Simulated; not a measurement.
**CaO (Lime): vibrational, elastic and dielectric response**

The task, for CaO (Lime): relax the cell, relax to small forces and stress, compute the phonons at Γ and, if it has a gap, its response to an electric field and compute the elastic constants.

Program: an electronic-structure code. Level of theory: DFT LDA, scalar-relativistic, plane waves, PAW. These are calculated values, not measurements.

**Experimental background.**

A printed reference work, textbook reports, for a bulk crystal of CaO: lattice constant a 4.8105 Å.

The results are compared with them further down.

## 1. Starting point

The structure is cubic, space group Fm-3m (No. 225). Conventional cell: a = 4.813 Å, b = 4.813 Å, c = 4.813 Å, α = 90.00°, β = 90.00°, γ = 90.00°. Around Ca (site symmetry m-3m) lie 6 O at 2.41 Å. O (site symmetry m-3m) has 6 Ca at 2.41 Å as nearest neighbours.

Structure file:

```cif
data_structure
_symmetry_space_group_name_H-M 'P 1'
_symmetry_Int_Tables_number 1
_cell_length_a 3.4033
_cell_length_b 3.4033
_cell_length_c 3.4033
_cell_angle_alpha 60.000
_cell_angle_beta 60.000
_cell_angle_gamma 60.000
_cell_volume 27.87
loop_
_atom_site_label
_atom_site_type_symbol
_atom_site_fract_x
_atom_site_fract_y
_atom_site_fract_z
_atom_site_occupancy
Ca1 Ca 0.00000 0.00000 0.00000 1
O1 O 0.50000 0.50000 0.50000 1
```

Source of the structure: the Crystallography Open Database.

## 2. Probe: one point at the start

The input, input.yaml:

```yaml
crystal:
  lattice:
    - [0.0, 2.4065, 2.4065]
    - [2.4065, 0.0, 2.4065]
    - [2.4065, 2.4065, 0.0]
  atoms:
    - { symbol: Ca, position: [0.0, 0.0, 0.0] }
    - { symbol: O, position: [0.5, 0.5, 0.5] }
basis:
  ecutwfc: 420
kpoints:
  mp_grid: { grid: [6, 6, 6] }
hamiltonian:
  xc: lda
scf:
  occupations: { method: gaussian, width: 0.1 }
output:
  forces: true
  stress: true
  eigenvalues: true
```

Started as:

```sh
dft run input.yaml --threads 1 --pin off --max-ram 2560MiB --backend cpu --events-out ev --progress --plain --runs-dir out
```

What it wrote, cut to the lines that bear on the results:

```text
Warning: RAYON_NUM_THREADS=1 ignored (pool sized by the plan → 1); use --threads N
[...]
Pseudopotentials: kind: paw
Pseudopotential: Ca, paw, valence charge 10, recommended cutoff 420 eV (normal), Ca.paw
Pseudopotential: O, paw, valence charge 6, recommended cutoff 420 eV (normal), O.paw
Functional definition: SPW92
[...]
Crystal: 2 atoms, lattice volume = 27.873 Å³
Basis set: ecut = 420 eV, 537 PW (Γ)
Bands: 12, of which v1, the nominal top of the filled ones, is band 8 counted from 1 (7 counted from 0)
Symmetry: 48 space group operations
Space group: Fm-3m (ITA 225), of the structure as read, at distance tolerance 3.0e-5 Å
k-points: 16 of 216
[...]
SCF converged after 6 iterations
Free energy (F): -2331.595645 eV
[...]
E sigma→0 (E₀):  -2331.595645 eV
Fermi energy:    8.983737 eV
[...]
--- Forces (eV/Å), atoms counted from 1 ---
  atom   1  Ca    -0.00000000     0.00000000     0.00000000
  atom   2  O      0.00000000    -0.00000000    -0.00000000
[...]
--- Stress (GPa, compression-positive) ---
       -7.385764      -0.000000      -0.000000
       -0.000000      -7.385764       0.000000
       -0.000000      -0.000000      -7.385764
  P = ⅓ Tr σ = -7.3858 GPa (-73.858 kbar)
--- Band table (eV; the first three rows and the last of 16) ---
  k-point 0: bands = ["-29.9209", "-10.9206", "-10.9206", "-10.9206", "-7.9608", "7.2399", "7.2399", "7.2399", "11.7717", "13.3572", "13.3572", "13.3572"]
[...]
```

Run time: 1 s. Hardware: 1 thread of an Arm CPU, shared host; peak memory 0.24 GiB.

The probe gives pressure -7.4 GPa, largest force 0.00 eV/Å, gap on this mesh 3.49 eV. The gap decides the next run's mesh: 8×8×8 points and a smearing of 0.02 eV.

[end of part 1 of 4]
